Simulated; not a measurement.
# TiO2: a line through an energy map, part 2 of 2

One line of a two-coordinate grid on TiO₂ (I4_1/amd, No. 141; 6 atoms in the cell): c/a of the conventional cell at fixed volume is varied, at shift of O3 along [0 0 1] = 0.10 Å.

DFT PBE+U, scalar-relativistic, plane waves, PAW. The steps go on from the part before.

**6. Point (0.10 Å, 2.561)**

The input, input.yaml:

```yaml
crystal:
  lattice:
    - [-1.9088507715, 1.9088507715, 4.8887928505]
    - [1.9088507715, -1.9088507715, 4.8887928505]
    - [1.9088507715, 1.9088507715, -4.8887928505]
  atoms:
    - { symbol: Ti, position: [0.0, 0.0, 0.0] }
    - { symbol: Ti, position: [0.75, 0.25, 0.5] }
    - { symbol: O, position: [0.2154957172, 0.2154957172, 0.0] }
    - { symbol: O, position: [0.9654957172, 0.4654957172, 0.5] }
    - { symbol: O, position: [0.5345042828, 0.0345042828, 0.5] }
    - { symbol: O, position: [0.7845042828, 0.7845042828, 0.0] }
basis:
  ecutwfc: 520.0
kpoints:
  mp_grid: { grid: [8, 8, 8] }
hamiltonian:
  xc: pbe
  hubbard: { sites: [{ species: Ti, l: d, u_eff: 4.0 }] }
scf:
  occupations: { method: gaussian, width: 0.05 }
output:
  forces: true
  stress: true
  eigenvalues: true
  write_density: true
  write_potential: true
  elf: true
  volumetric_format: npy
```

Launch:

```
dft run input.yaml --threads 2 --pin off --max-ram 4096MiB --backend cpu --events-out ev --progress --plain --runs-dir out
```

Log:

```text
Warning: RAYON_NUM_THREADS=2 ignored (pool sized by the plan → 2); use --threads N
Ti: projections on atomic orbitals take those of the free atom [Ne] 3s2 3p6 3d2 4s2, of charge +0.00 (hamiltonian.pseudopotentials.projection_atoms); the dataset's partial waves leave at most 4.1e-7 of an orbital's norm unspanned inside its sphere
O: projections on atomic orbitals take those of the free atom [He] 2s2 2p4, of charge +0.00 (hamiltonian.pseudopotentials.projection_atoms); the dataset's partial waves leave at most 1.9e-8 of an orbital's norm unspanned inside its sphere
Engine: dft, x86_64-unknown-linux-gnu
Pseudopotentials: kind: paw
Pseudopotential: Ti, paw, valence charge 12, recommended cutoff 420 eV (normal), Ti.paw
Pseudopotential: O, paw, valence charge 6, recommended cutoff 420 eV (normal), O.paw
Functional definition: PBE
  parameter kappa = 0.804
  parameter beta = 0.06672455060314922
  exchange = pbe_x(kappa = kappa, mu = beta*pi^2/3)
  correlation = pbe_c(beta = beta)
Crystal: 6 atoms, lattice volume = 71.253 Å³
Basis set: ecut = 520 eV, 1923 PW (Γ), exchange–correlation on 90×90×90 points (8 copies of the dense FFT grid, shifted against one another)
Bands: 30, of which v1, the nominal top of the filled ones, is band 24 counted from 1 (23 counted from 0)
Symmetry: 16 space group operations
Space group: I41/amd (ITA 141), of the structure as read, at distance tolerance 4.1e-5 Å
k-points: 59 of 512
Non-local potential: Ti, projectors of the file, l = 0: 3, l = 1: 2, l = 2: 3, l = 3: 1
Non-local potential: O, projectors of the file, l = 0: 2, l = 1: 2, l = 2: 1
PAW form: soft (Blöchl's): semilocal exchange-correlation on the pseudo side does not see the compensation charge
PAW one-centre angular grid: Ti, 590 points (default); XC on 64 Gauss nodes
PAW one-centre angular grid: O, 110 points (default); XC on 64 Gauss nodes
Initial density: superposition of atomic densities (chi_scale 0.1, normalization cell, long waves of neutral atoms under a Hubbard term (reshape's long-wave potential 0.00 eV rms, cloud 2.26 Å wide))
Initial wavefunctions: pseudopotential atomic-orbital guess
Functional: x = pbe(κ = 0.804, μ = 0.2195149727645171), c = pbe(β = 0.06672455060314922)
SCF iter   1: F=—  HF=-7271.314213 eV  |F-HF|=—  |Δ(HF+E_count)|=         —  Δρ=8.58e-2  dr2=5.66e0  ethr=3.10e-3  ⟨swp⟩=4.7  Hψ=7048  notcnv=0
preconditioner: auto → Resta (q_TF=auto, 2.554 Å⁻¹)  ε∞=6.9  [insulator: Δε(μ)=3.122 eV  Ē_g=10.265 eV  σ=0.050 eV  W_gap=1.00  n_scr=22 (ndim 8)  ℏωp=24.9 eV  f_vac=0.000  D(μ)=0.00/eV (n_scr^D=0)  ε∞_Penn≈6.9]
SCF iter   2: F=—  HF=-7270.674344 eV  |F-HF|=—  |Δ(HF+E_count)|=   6.40e-1  Δρ=5.21e-2  dr2=1.33e0  ethr=3.10e-3  ⟨swp⟩=2.9  Hψ=3561  notcnv=0  defer=100
SCF iter   3: F=—  HF=-7270.578140 eV  |F-HF|=—  |Δ(HF+E_count)|=   9.62e-2  Δρ=2.36e-2  dr2=3.58e-1  ethr=2.76e-3  ⟨swp⟩=2.3  Hψ=2715  notcnv=0  defer=100
SCF iter   4: F=—  HF=-7270.617853 eV  |F-HF|=—  |Δ(HF+E_count)|=   3.97e-2  Δρ=6.01e-3  dr2=3.95e-2  ethr=7.46e-4  ⟨swp⟩=2.3  Hψ=2582  notcnv=0  defer=100
SCF iter   5: F=—  HF=-7270.623308 eV  |F-HF|=—  |Δ(HF+E_count)|=   5.46e-3  Δρ=1.85e-3  dr2=4.58e-3  ethr=8.23e-5  ⟨swp⟩=2.4  Hψ=2845  notcnv=0  defer=97
SCF iter   6: F=—  HF=-7270.626695 eV  |F-HF|=—  |Δ(HF+E_count)|=   3.39e-3  Δρ=7.05e-4  dr2=3.47e-4  ethr=9.55e-6  ⟨swp⟩=2.0  Hψ=2590  notcnv=0  defer=98
SCF iter   7: F=—  HF=-7270.626799 eV  |F-HF|=—  |Δ(HF+E_count)|=   1.05e-4  Δρ=1.14e-4  dr2=8.87e-6  ethr=7.23e-7  ⟨swp⟩=2.0  Hψ=2296  notcnv=0  defer=98
SCF iter   8: F=—  HF=-7270.626752 eV  |F-HF|=—  |Δ(HF+E_count)|=   4.72e-5  Δρ=5.67e-5  dr2=2.48e-6  ethr=1.85e-8  ⟨swp⟩=2.0  Hψ=3100  notcnv=0  defer=98
SCF iter   9: F=-7270.626752 eV  HF=-7270.626752 eV  |F-HF|=5.52e-8  |Δ(HF+E_count)|=   1.77e-7  Δρ=6.00e-6  dr2=2.98e-8  ethr=2.08e-10  ⟨swp⟩=12.9  Hψ=12960  notcnv=0
SCF 1 converged in 9 iterations: F = -7270.626752 eV  dr2 = 2.98e-8
SCF converged after 9 iterations
Free energy (F): -7270.626752 eV
Harris-Foulkes:  -7270.626752 eV  (|F-HF|=5.52e-8)
Internal energy: -7270.626752 eV  (E = F + TS)
E sigma→0 (E₀):  -7270.626752 eV
Fermi energy:    8.397236 eV
--- Per-component energies (eV) ---
  E_band       = -484.503172
  E_kinetic    = 1239.670042
  E_local      = -3563.373249  (includes V_loc(G=0)·N_el)
  E_nonlocal   = 193.979877
  E_hartree    = 1367.651550
  E_xc         = -491.478760
  E_vxc        = -622.202906  (∫ρ·V_xc dr)
  E_hubbard    = 6.435217  (on-site DFT+U / exact-exchange correction)
  E_vhub       = 4.522501  (the Hubbard potential's part of the band-sum identity)
  E_paw        = -2719.809793  (= ΣΔE_a)
  E_vpaw       = -472.406936  (= ΣTr[D̂ρ^β])
  E_aug_tail   = 0.003174  (compensation charges beyond the density's cutoff)
  E_ewald      = -3303.704810
  E_smearing   = -0.000000  (= −TS)
  E_closure    = -0.000000  (closes the sum)
  Σ components = -7270.626752   (vs F -7270.626752, Δ=0.00e0)
--- Forces (eV/Å), atoms counted from 1 ---
  atom   1  Ti     0.00000000    -0.00000000    -0.00000000
  atom   2  Ti    -0.00000000    -0.00000000     0.00000000
  atom   3  O      0.00000000     0.00000000    -1.14763861
  atom   4  O     -0.00000000     0.00000000    -1.14763861
  atom   5  O     -0.00000000     0.00000000     1.14763861
  atom   6  O      0.00000000    -0.00000000     1.14763861
  max |Σ_I F_I| component: 2.22e-16 eV/Å
--- Stress (GPa, compression-positive) ---
        0.711726      -0.000000       0.000000
       -0.000000       0.711726       0.000000
        0.000000      -0.000000     -11.330071
  P = ⅓ Tr σ = -3.3022 GPa (-33.022 kbar)
--- Band table (eV; the first three rows and the last of 59) ---
  k-point 0: bands = ["-50.5742", "-50.5306", "-26.9110", "-26.7226", "-26.7226", "-26.6725", "-26.6725", "-26.6404", "-10.4291", "-9.4476", "-9.3229", "-9.0463", "3.4799", "3.6416", "3.7484", "3.7484", "5.1114", "5.1114", "5.2430", "6.2703", "6.3081", "6.3081", "6.6474", "6.6474", "9.5125", "10.0873", "10.8252", "10.8252", "11.0023", "11.0023"]
  k-point 1: bands = ["-50.5718", "-50.5321", "-26.9082", "-26.7450", "-26.7297", "-26.6845", "-26.6749", "-26.6346", "-10.2803", "-9.3559", "-9.2721", "-9.0120", "3.3772", "3.5113", "3.5599", "3.5891", "4.8129", "5.0004", "5.3614", "5.9169", "6.0250", "6.1479", "6.3106", "6.8030", "10.0289", "10.1949", "10.3396", "10.6541", "10.7632", "10.9600"]
  k-point 2: bands = ["-50.5652", "-50.5359", "-26.9016", "-26.7916", "-26.7464", "-26.7136", "-26.6774", "-26.6320", "-9.8883", "-9.1439", "-9.1438", "-8.9352", "2.7879", "3.0524", "3.4297", "3.8231", "4.2205", "4.2673", "4.8709", "5.0350", "5.3115", "6.2815", "6.4098", "6.9570", "10.2649", "10.2774", "10.6285", "10.7940", "10.8839", "11.2645"]
  k-point 58: bands = ["-50.5528", "-50.5528", "-26.7779", "-26.7779", "-26.7399", "-26.7399", "-26.6559", "-26.6559", "-9.9349", "-9.9349", "-9.2107", "-9.2107", "3.5945", "3.5945", "3.7578", "3.7578", "5.4741", "5.4741", "5.6106", "5.6106", "5.7200", "5.7200", "6.9033", "6.9033", "9.7921", "9.7921", "10.9314", "10.9314", "10.9563", "10.9563"]
Occupation matrices written to <dir>
```

Wall time 22 s (2 threads of Intel Xeon at 2.50GHz (Skylake/Cascade Lake), shared host); peak memory 0.63 GiB.

Axes a, b and c in the maps are those of this run's conventional cell (a, b, c = 3.818, 3.818, 9.778 Å).

Density in a lattice plane of the grid's cell (edges 3.82 and 9.78 Å, at 0.000 of the third edge), which holds Ti and O.

Values in e/Å³, 12 rows by 6 columns:
```
1.13 0.32 0.88 3.46 0.88 0.32
3.45 0.89 0.33 1.24 0.33 0.88
5.21 1.32 3.05 9.87 3.05 1.32
0.15 0.11 0.28 1.24 0.28 0.11
0.02 0.07 0.81 3.46 0.81 0.07
0.02 0.07 1.10 5.31 1.10 0.07
0.02 0.02 0.07 0.15 0.07 0.02
0.15 0.08 0.02 0.02 0.02 0.08
5.21 1.11 0.07 0.02 0.07 1.11
3.45 0.81 0.07 0.02 0.07 0.82
1.13 0.26 0.11 0.15 0.11 0.26
9.95 3.18 1.32 5.31 1.32 3.18
```
Columns run along the first of these edges and rows up along the second, over one cell in 6 and 12 even steps from the bottom left corner. Atoms in the plane (fractional): Ti at (0.00, 0.00), Ti at (0.50, 0.75), O at (0.00, 0.22), O at (0.50, 0.97), O at (0.50, 0.53), O at (0.00, 0.78).

ELF in the same plane.

Ten even steps from ' ' (0.00) to '@' (0.83):
```
##**..%%%%==%%%%..**
....  ==@@@@@@==  ..
@@@@==  ..::..  ==@@
--%%%%..##%%##..%%%%
##@@**==**  **==**@@
@@%%::::%%%%%%::::%%
::..  ..::::::..  ..
    ::##@@@@@@##::  
    ++@@@@==@@@@++  
    --@@@@%%@@@@--  
    ..++%%@@%%++..  
        ..::..      
::..              ..
@@%%++          ++%%
##@@@@--      --@@@@
--@@@@++      ++@@@@
@@@@##::      ::##@@
....    ..::..    ..
####::::%%@@%%::::##
  **==**@@%%@@**==**
```
Columns run along the first of these edges and rows up along the second, over one cell in 10 and 20 even steps from the bottom left corner. Atoms in the plane (fractional): Ti at (0.00, 0.00), Ti at (0.50, 0.75), O at (0.00, 0.22), O at (0.50, 0.97), O at (0.50, 0.53), O at (0.00, 0.78).

Both are smooth fields of the valence electrons: close to the nuclei they are not physical.

The highest ELF values outside the cores: 0.84 in the shell around O, 0.6 Å from O.

That is 42 meV/atom from the zero.

**7. Point (0.10 Å, 2.903)**

input.yaml, as its differences from that of step 6:

```diff
@@ -2,5 +2,5 @@
   lattice:
-    - [-1.9088507715, 1.9088507715, 4.8887928505]
-    - [1.9088507715, -1.9088507715, 4.8887928505]
-    - [1.9088507715, 1.9088507715, -4.8887928505]
+    - [-1.8308501506, 1.8308501506, 5.3142256471]
+    - [1.8308501506, -1.8308501506, 5.3142256471]
+    - [1.8308501506, 1.8308501506, -5.3142256471]
   atoms:
@@ -25,5 +25 @@
   eigenvalues: true
-  write_density: true
-  write_potential: true
-  elf: true
-  volumetric_format: npy
```

Launch:

```
dft run input.yaml --threads 2 --pin off --max-ram 4096MiB --backend cpu --events-out ev --progress --plain --runs-dir out
```

Log (excerpt; [...] marks lines left out):

```text
[...]
SCF converged after 9 iterations
Free energy (F): -7269.811925 eV
[...]
E sigma→0 (E₀):  -7269.811925 eV
Fermi energy:    8.625892 eV
[...]
--- Forces (eV/Å), atoms counted from 1 ---
  atom   1  Ti     0.00000000    -0.00000000     0.00000000
  atom   2  Ti     0.00000000     0.00000000     0.00000000
  atom   3  O      0.00000000     0.00000000    -1.81610318
  atom   4  O      0.00000000     0.00000000    -1.81610318
  atom   5  O      0.00000000    -0.00000000     1.81610318
  atom   6  O      0.00000000    -0.00000000     1.81610318
[...]
--- Stress (GPa, compression-positive) ---
       16.188417      -0.000000       0.000000
       -0.000000      16.188417      -0.000000
        0.000000       0.000000     -14.597203
  P = ⅓ Tr σ = 5.9265 GPa (59.265 kbar)
--- Band table (eV; the first three rows and the last of 59) ---
[...]
Occupation matrices written to <dir>
```

It took 16 s on 2 threads of Intel Xeon at 2.50GHz (Skylake/Cascade Lake), shared host; peak memory 0.59 GiB.

That is 177 meV/atom from the zero.

**8. The run at (0.10 Å, 3.073)**

input.yaml, as its differences from that of step 7:

```diff
@@ -2,5 +2,5 @@
   lattice:
-    - [-1.8308501506, 1.8308501506, 5.3142256471]
-    - [1.8308501506, -1.8308501506, 5.3142256471]
-    - [1.8308501506, 1.8308501506, -5.3142256471]
+    - [-1.7963055501, 1.7963055501, 5.5205858472]
+    - [1.7963055501, -1.7963055501, 5.5205858472]
+    - [1.7963055501, 1.7963055501, -5.5205858472]
   atoms:
```

Launch:

```
dft run input.yaml --threads 2 --pin off --max-ram 4096MiB --backend cpu --events-out ev --progress --plain --runs-dir out
```

Log (excerpt; [...] marks lines left out):

```text
[...]
SCF converged after 9 iterations
Free energy (F): -7269.231512 eV
[...]
E sigma→0 (E₀):  -7269.231512 eV
Fermi energy:    8.730235 eV
[...]
--- Forces (eV/Å), atoms counted from 1 ---
  atom   1  Ti     0.00000000     0.00000000     0.00000000
  atom   2  Ti     0.00000000    -0.00000000     0.00000000
  atom   3  O      0.00000000     0.00000000    -2.12919583
  atom   4  O     -0.00000000    -0.00000000    -2.12919583
  atom   5  O      0.00000000    -0.00000000     2.12919583
  atom   6  O     -0.00000000    -0.00000000     2.12919583
[...]
--- Stress (GPa, compression-positive) ---
       25.286689       0.000000       0.000000
        0.000000      25.286689       0.000000
        0.000000       0.000000     -12.319042
  P = ⅓ Tr σ = 12.7514 GPa (127.514 kbar)
--- Band table (eV; the first three rows and the last of 59) ---
[...]
Occupation matrices written to <dir>
```

It took 17 s on 2 threads of Intel Xeon at 2.50GHz (Skylake/Cascade Lake), shared host; peak memory 0.58 GiB.

On the map this point reads 274 meV/atom.

**9. Results**

What follows sums up all 2 parts.

| c/a of the conventional cell at fixed volume | step | energy (meV/atom) | slope (meV/atom per unit) | pressure (GPa) | band gap on the k-mesh (eV) | largest force on an atom (eV/Å) |
| --- | --- | --- | --- | --- | --- | --- |
| 2.049 | 3 | 205 | −1237 | 5.6 | 2.55 | 1.88 |
| 2.220 | 4 | 64 | −479 | −2.1 | 2.38 | 0.27 |
| 2.390 | 5 | 23 | −39 | −4.5 | 2.27 | 0.62 |
| 2.561 | 6 | 42 | 232 | −3.3 | 2.23 | 1.15 |
| 2.732 | – | 97 | 407 | 0.4 | 2.26 | 1.51 |
| 2.903 | 7 | 177 | 524 | 5.9 | 2.33 | 1.82 |
| 3.073 | 8 | 274 | 605 | 12.8 | 2.44 | 2.13 |

Energies count from the relaxed crystal. Rows without a step come from runs not printed here or follow by symmetry. Slopes come from the forces (and the stress, where the cell changes), not from differences of energies.

Along the line the energy is lowest at 2.390, 23 meV/atom from the zero. Energies and slopes round the minimum, fitted together, put the minimum at 2.4100, with a curvature of about 1900 meV/atom per (unit)². The well is lopsided: two grid steps out, the energy rises by 181 meV/atom towards smaller values and 74 meV/atom towards larger ones. The highest point computed, at 3.073, lies 251 meV/atom above the lowest. This is one cut through a surface in two coordinates; the map's lowest point lies off it.
